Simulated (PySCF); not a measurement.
**UB3LYP/def2-TZVPP run of CaH (SMILES [CaH])**

Aim: the energy change on altering one bond length of CaH at UB3LYP/def2-TZVPP, from 2 runs. Input form: a Python script.

The results are computed with PySCF 2.14.0.

2 further runs of the same task are left out: 2 set aside as unsound or not needed.

**Experimental background.**

**Q: Where do the lowest electronic transitions lie?**
A: Laser-induced fluorescence on a cryogenic buffer-gas beam puts the 0-0 line to $A\,^2\Pi_{1/2}$ ($J'=1/2$) at $431.274552$ THz and that to $B\,^2\Sigma^+$ ($N'=0$) at $472.026689$ THz, each within $0.00006$ THz [1]. Both are single lines from the $N''=1$, $J''=3/2$, $F''=2$ level of $X\,^2\Sigma^+$, with the hyperfine structure of the upper states unresolved [1]. They are therefore not band origins.

**Q: What are the vibrational spacings?**
A: Differences between lines of the same experiment give $37.7718$ THz for $v=0$ to $1$ in the ground state and $36.6249$ THz for $v=1$ to $2$, both at $N=1$ [1]. The $v=0$ to $1$ spacing is $38.8393$ THz in $A\,^2\Pi_{1/2}$ and $37.3022$ THz in $B\,^2\Sigma^+$ [1]. A compiled harmonic frequency for the ground state of $^{40}\mathrm{Ca}^{1}\mathrm{H}$ is $1299\ \mathrm{cm^{-1}}$ [3]. This is the number to set beside a harmonic calculation, since anharmonicity lowers the first measured spacing by about $40\ \mathrm{cm^{-1}}$.

**Q: What is known of the geometry?**
A: The compiled equilibrium bond length, from molecular spectroscopy, is $2.0020$ Å [3]. Millimetre-wave absorption, on metal vapour reacted with hydrogen atoms, gives a compiled rotational constant $B_0 = 126.7729$ GHz for the main isotopologue [4]. $B_0$ includes zero-point motion and lies about 1% below the constant of the equilibrium structure.

**Q: What is the enthalpy of formation?**
A: Compiled values for the gas, formed from the elements, are $54.7$ kcal/mol at $298.15$ K and $55$ kcal/mol at 0 K [2].

**Q: What are the electron $g$ values?**
A: The compiled values are $g_\parallel - 2 = (13 \pm 4)\times10^{-4}$ and $g_\perp - 2 = (-34 \pm 4)\times10^{-4}$ [5]. They probably come from electron spin resonance of matrix-isolated molecules rather than of the free gas, so a small matrix shift may be included. They are counted from exactly 2, so a calculated shift from the free-electron value needs about $23\times10^{-4}$ added before comparison.

Sources

[1] "Probing the limits of optical cycling in a predissociative diatomic molecule" (2023, arXiv:2306.01184)
[2] a printed reference work, on thermochemical properties of cadmium and calcium compounds
[3] a printed reference work, on spectroscopic constants of diatomic molecules
[4] a printed reference work, on millimeter-wave rotational spectroscopy of metal-containing small molecules
[5] a printed reference work, on relativistic calculation of molecular electronic g-tensors

This is context; the session makes no direct comparison.

## Step 1: Starting point

The species is CaH (2 atoms), meant as a doublet with charge 0. As SMILES, `[CaH]`. The shape is that of a PBE0-D4/def2-TZVP optimisation.

Bond lengths: Ca1–H2 1.990 Å.

## Step 2: The energy at UB3LYP/def2-TZVPP

The input, run.py:

```python
# CaH
from pyscf import gto, dft

mol = gto.M(
    atom=[
    ('Ca', (0.000000, 0.000000, 0.020040)),
    ('H', (-0.000000, -0.000000, 2.009840)),
],
    verbose=4,
    max_memory=1860,
    basis='def2-tzvpp',
    spin=1,
)

mf = dft.UKS(mol, xc='b3lyp')
mf.grids.level = 5
mf.conv_tol = 1e-10
mf.kernel()
if not mf.converged:
    mf = mf.newton().run(mf.mo_coeff, mf.mo_occ)

energy = mf.e_tot
print(f'total energy: {energy:.8f} hartree')
```

Command:

```sh
$ OMP_NUM_THREADS=1 python run.py
```

What it wrote:

```text
PySCF version 2.14.0

[INPUT] num. atoms = 2
[INPUT] num. electrons = 21
[INPUT] charge = 0
[INPUT] spin (= nelec alpha-beta = 2S) = 1
[INPUT] symmetry False subgroup None
[INPUT] Mole.unit = angstrom
[INPUT] Symbol           X                Y                Z      unit          X                Y                Z       unit  Magmom
[INPUT]  1 Ca     0.000000000000   0.000000000000   0.020040000000 AA    0.000000000000   0.000000000000   0.037870111536 Bohr   0.0
[INPUT]  2 H      0.000000000000   0.000000000000   2.009840000000 AA    0.000000000000   0.000000000000   3.798047154196 Bohr   0.0

nuclear repulsion = 5.31889849150669
number of shells = 20
number of NR pGTOs = 89
number of NR cGTOs = 50
basis = def2-tzvpp
ecp = {}

******** <class 'pyscf.dft.uks.UKS'> ********
method = UKS
initial guess = minao
damping factor = 0
level_shift factor = 0
DIIS = <class 'pyscf.scf.diis.CDIIS'>
diis_start_cycle = 1
diis_space = 8
diis_damp = 0
SCF conv_tol = 1e-10
SCF conv_tol_grad = None
SCF max_cycles = 50
direct_scf = True
direct_scf_tol = 1e-13
number electrons alpha = 11  beta = 10
XC library pyscf.dft.libxc version 7.0.0
    S. Lehtola, C. Steigemann, M. J.T. Oliveira, and M. A.L. Marques.,  SoftwareX 7, 1–5 (2018)
XC functionals = b3lyp
    P. J. Stephens, F. J. Devlin, C. F. Chabalowski, and M. J. Frisch.,  J. Phys. Chem. 98, 11623 (1994)
radial grids:
    Treutler-Ahlrichs [JCP 102, 346 (1995); DOI:10.1063/1.469408] (M4) radial grids

becke partition: Becke, JCP 88, 2547 (1988); DOI:10.1063/1.454033
pruning grids: <function nwchem_prune>
grids dens level: 5
symmetrized grids: False
atomic radii adjust function: <function treutler_atomic_radii_adjust>
small_rho_cutoff = 0
Set gradient conv threshold to 1e-05
tot grids = 68280
init E= -678.03102909466
[... the frontier-level lines of each cycle are left out ...]


cycle= 1 E= -678.128841118909  delta_E= -0.0978  |g|= 0.137  |ddm|= 0.992
cycle= 2 E= -678.131530862729  delta_E= -0.00269  |g|= 0.136  |ddm|= 0.564
cycle= 3 E= -678.149882505372  delta_E= -0.0184  |g|= 0.0166  |ddm|= 0.235
cycle= 4 E= -678.150074885219  delta_E= -0.000192  |g|= 0.00459  |ddm|= 0.0361
cycle= 5 E= -678.150115713353  delta_E= -4.08e-05  |g|= 0.000941  |ddm|= 0.0174
cycle= 6 E= -678.150120876964  delta_E= -5.16e-06  |g|= 0.000596  |ddm|= 0.00586
cycle= 7 E= -678.150122075263  delta_E= -1.2e-06  |g|= 0.000104  |ddm|= 0.00375
cycle= 8 E= -678.15012212042  delta_E= -4.52e-08  |g|= 1.98e-05  |ddm|= 0.000877
cycle= 9 E= -678.150122121224  delta_E= -8.04e-10  |g|= 4.96e-06  |ddm|= 7.02e-05
cycle= 10 E= -678.150122121287  delta_E= -6.34e-11  |g|= 9.59e-07  |ddm|= 3.37e-05
Extra cycle  E= -678.150122121289  delta_E= -1.36e-12  |g|= 3.67e-07  |ddm|= 4.14e-06
converged SCF energy = -678.150122121289  <S^2> = 0.75149718  2S+1 = 2.0014966
total energy: -678.15012212 hartree
```

It took 4.2 s on 1 thread of Arm Neoverse V1, shared host; peak memory 0.26 GiB.

## Step 3: The distorted shape, same level

The input, calc.py:

```python
from pyscf import gto, dft

molecule = gto.Mole()
molecule.atom = '''
Ca     0.000000     0.000000    -1.842218
H      0.000000     0.000000     3.798047
'''
molecule.charge = 0
molecule.verbose = 3
molecule.basis = 'def2-tzvpp'
molecule.max_memory = 1860
molecule.spin = 1
molecule.unit = 'bohr'
molecule.build()

mf = dft.UKS(molecule)
mf.xc = 'b3lyp'
mf.conv_tol = 1e-10
mf.grids.level = 5
mf.kernel()
if not mf.converged:
    mf = mf.newton().run(mf.mo_coeff, mf.mo_occ)

e_tot = mf.e_tot
print('E = %.10f Eh' % e_tot)
```

Command:

```sh
$ OMP_NUM_THREADS=1 python calc.py
```

What it wrote:

```text
WARN: HOMO -0.138831261398162 >= LUMO -0.13883126139816

converged SCF energy = -678.109382740345  <S^2> = 0.77791983  2S+1 = 2.0277276
E = -678.1093827403 Eh
```

It took 4.8 s on 1 thread of Arm Neoverse V1, shared host; peak memory 0.26 GiB.

## Step 4: Outcome

At UB3LYP/def2-TZVPP:

```
                                                          quantity          value
                                         first shape: total energy  -678.15012 Eh
                                        first shape: dipole moment         2.68 D
                   first shape: HOMO energy (highest over α and β)       -3.91 eV
                    first shape: LUMO energy (lowest over α and β)       -2.24 eV
                                                 first shape: ⟨S²⟩          0.751
                                     distorted shape: total energy  -678.10938 Eh
                                    distorted shape: dipole moment         4.38 D
               distorted shape: HOMO energy (highest over α and β)       -4.52 eV
                distorted shape: LUMO energy (lowest over α and β)       -2.80 eV
                                             distorted shape: ⟨S²⟩          0.778
energy change with the Ca1–H2 bond stretched from 1.990 to 2.985 Å       1.109 eV
```

With the Ca1–H2 bond stretched from 1.990 to 2.985 Å the energy rises by 1.11 eV (107 kJ/mol). The first shape isn't relaxed at this level, so the change isn't measured from a minimum.
